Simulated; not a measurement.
**SF2 (sulfur difluoride): RPA@PBE/def2-TZVP**

What is the vertical ionisation energy of SF2 (sulfur difluoride) at RPA@PBE/def2-TZVP? 

The calculation is run with an electronic-structure code.

42 further runs of the same task are left out: 42 set aside as unsound or not needed.

**Experimental background.**

Sulfur difluoride (SF$_2$), free molecule

Sulfur difluoride is a bent triatomic molecule with a singlet ground state, $\tilde{X}\,^1A_1$ [5]. The data below refer to the gas, except for one set of vibrational frequencies measured in a matrix.

Microwave spectroscopy gives an S–F bond length of $1.5921$ Å and an F–S–F angle of $98.20^\circ$, as compiled in a reference work [2]. A second compilation lists $158.8$ pm and $98^\circ$ [1]. The two lengths differ by about $0.4$ pm, while the angles agree to the nearest degree.

The electric dipole moment is tabulated as $3.50 \times 10^{-30}$ C m [3] and as $1.05$ D [4], which are the same value to the precision quoted.

For the vibrational fundamentals of the ground state, a compilation of gas-phase spectroscopy gives $840$ cm$^{-1}$ for the symmetric stretch $\nu_1$, $357$ cm$^{-1}$ for the bend $\nu_2$ and $809$ cm$^{-1}$ for the antisymmetric stretch $\nu_3$ [7]. Later high-resolution work on the gas places $\nu_3$ a few wavenumbers higher. Compiled values for the matrix-isolated molecule are $825.4$, $357.5$ and $799.2$ cm$^{-1}$ in the same order [6]. The matrix values of the two stretches are thus lower by about $15$ and $10$ cm$^{-1}$, whereas the bend is almost unchanged. Anharmonicity puts the observed stretching fundamentals below the corresponding harmonic frequencies, by roughly $10$ cm$^{-1}$.

Three $5p$ Rydberg states have been observed by mass-selective (3+1) resonance-enhanced multiphoton ionization of $^{32}$SF$_2$, made by a pulsed discharge through SF$_6$ and argon in a molecular beam [5]. Their 0–0 band origins, given as three-photon energies above the vibrationless level of the ground state, are $71837$ cm$^{-1}$ for $\tilde{K}(5p_1)$, $72134$ cm$^{-1}$ for $\tilde{L}(5p_2)$ and $72336$ cm$^{-1}$ for $\tilde{M}(5p_3)$ [5]. These are energies between vibrational levels, and neither vertical excitation energies nor maxima of one-photon absorption. The symmetric S–F stretch, read from the band intervals of each progression, is $915$ cm$^{-1}$ in $\tilde{K}$, $912$ cm$^{-1}$ in $\tilde{L}$ and $926$ cm$^{-1}$ in $\tilde{M}$ [5]. These three frequencies describe the excited states and are to be compared with calculations on those states, not on the ground state.

Sources

[1] a printed reference work, on bonding and geometry of period 3 fluorides
[2] a printed reference work, on gas-phase molecular structures of inorganic molecules
[3] a printed reference work, on dipole and quadrupole moments of gas molecules
[4] a printed reference work, on electric dipole moments of small molecules
[5] "Observation of the 5p Rydberg states of sulfur difluoride radical by resonance-enhanced multiphoton ionization spectroscopy" (2008, arXiv:0808.1200)
[6] a printed reference work, on vibrational frequencies of triatomic metal halide molecules
[7] a printed reference work, on vibrational frequencies of triatomic metal halides

The runs below aren't set against these values.

## Step 1: Starting point

The species is SF2 (3 atoms), meant as a singlet with charge 0. SMILES: `FSF`. Geometry: relaxed at PBE0-D4/def2-TZVP.

Bond lengths: F1–S2 1.590 Å, S2–F3 1.590 Å. Angles: F1–S2–F3 98.6°.

## Step 2: A single-point energy at RPA@PBE/def2-TZVP

Input file in.yaml:

```yaml
crystal:
  periodic: [false, false, false]
  atoms:
    - symbol: F
      position_ang: [0.440140, 1.116450, 0.365400]
    - symbol: S
      position_ang: [-0.601990, 0.126530, -0.315250]
    - symbol: F
      position_ang: [0.161840, -1.242970, -0.050150]
basis:
  gaussian: {orbitals: def2-TZVP}
correlation: {method: rpa, frozen_orbitals: {F: 1, S: 5}}
hamiltonian: {xc: pbe}
accuracy: high
```

Command:

```bash
$ dft run in.yaml --threads 1 --pin off --max-ram 3480MiB --events-out events.jsonl --progress --plain --runs-dir runs
```

Log:

```text
Warning: RAYON_NUM_THREADS=1 ignored (pool sized by the plan → 1); use --threads N
Functional definition: PBE
  name "PBE"
  parameter kappa = 0.804
  parameter beta = 0.06672455060314922
  exchange = pbe_x(kappa = kappa, mu = beta*pi^2/3)
  correlation = pbe_c(beta = beta)
1532 factors; integrals over basis functions are off by at most 3.3e-9 eV
mean field evaluation 1: about -16259.1952 eV, gradient 3.7e1 eV
mean field evaluation 2: about -16259.1907 eV, gradient 3.7e1 eV
mean field evaluation 4: about -16260.9111 eV, gradient 6.2e0 eV
mean field evaluation 8: about -16260.9990 eV, gradient 7.4e-2 eV
mean field evaluation 16: about -16260.9990 eV, gradient 3.5e-6 eV
mean field -16260.99897060 eV, -597.5806900687 hartree, gradient 8.3e-8 eV, S^2 0.000000; 0 other end points of the search recorded, 0 dependent functions left out
7 core orbitals not correlated: weight in the atoms' cores, before any rotation towards them, 1.000 or more for the frozen orbitals, at most 0.000 for the correlated occupied ones
reference -16228.91661580 eV, -596.4016852760 hartree; 10, 10 occupied and 82, 82 virtual orbitals, 1532 factors
Total energy: -16256.85662797 eV, -597.4284617848 hartree
```

Wall time 7.2 s (1 thread of Arm Neoverse V1, shared host); peak memory 0.3 GiB.

## Step 3: The doublet cation at the same level

Input file molecule.yaml:

```yaml
crystal:
  periodic: [false, false, false]
  atoms:
    - symbol: F
      position_ang: [0.440140, 1.116450, 0.365400]
    - symbol: S
      position_ang: [-0.601990, 0.126530, -0.315250]
    - symbol: F
      position_ang: [0.161840, -1.242970, -0.050150]
basis:
  gaussian:
    orbitals: def2-TZVP
accuracy: high
hamiltonian:
  xc: {name: PBE}
magnetization:
  spin_polarized: true
  initial_magnetization: 1
total_charge: 1
correlation:
  method: rpa
  frozen_orbitals: {F: 1, S: 5}
```

Command:

```bash
$ dft run molecule.yaml --threads 1 --pin off --max-ram 3480MiB --events-out events.jsonl --progress --plain --runs-dir runs
```

Log, cut to the lines that bear on the results:

```text
Warning: RAYON_NUM_THREADS=1 ignored (pool sized by the plan → 1); use --threads N
[... 2 set-up lines as earlier in the session ...]
[...]
1532 factors; integrals over basis functions are off by at most 3.3e-9 eV
[...]
mean field -16251.16811768 eV, -597.2194128874 hartree, gradient 1.7e-8 eV, S^2 0.753130; 0 other end points of the search recorded, 0 dependent functions left out
7 core orbitals not correlated: weight in the atoms' cores, before any rotation towards them, 1.000 or more for the frozen orbitals, at most 0.000 for the correlated occupied ones
reference -16218.95131889 eV, -596.0354673691 hartree; 10, 9 occupied and 82, 83 virtual orbitals, 1532 factors
Total energy: -16246.62177211 eV, -597.0523377693 hartree
```

It took 11 s on 1 thread of Arm Neoverse V1, shared host; peak memory 0.29 GiB.

## Step 4: Results

Level: RPA@PBE/def2-TZVP, 7 core orbitals frozen.

| quantity | value |
| --- | --- |
| singlet SF2: total energy | -597.42846 Eh |
| singlet SF2: RPA correlation energy (valence) | -1026.8 mEh |
| doublet cation: total energy | -597.05234 Eh |
| doublet cation: RPA correlation energy (valence) | -1016.9 mEh |
| doublet cation: ⟨S²⟩ of the reference determinant | 0.753 |
| vertical ionisation energy (to the doublet cation) | 10.235 eV |

**Reading.** Removing an electron at fixed nuclei costs 10.23 eV (236 kcal/mol).
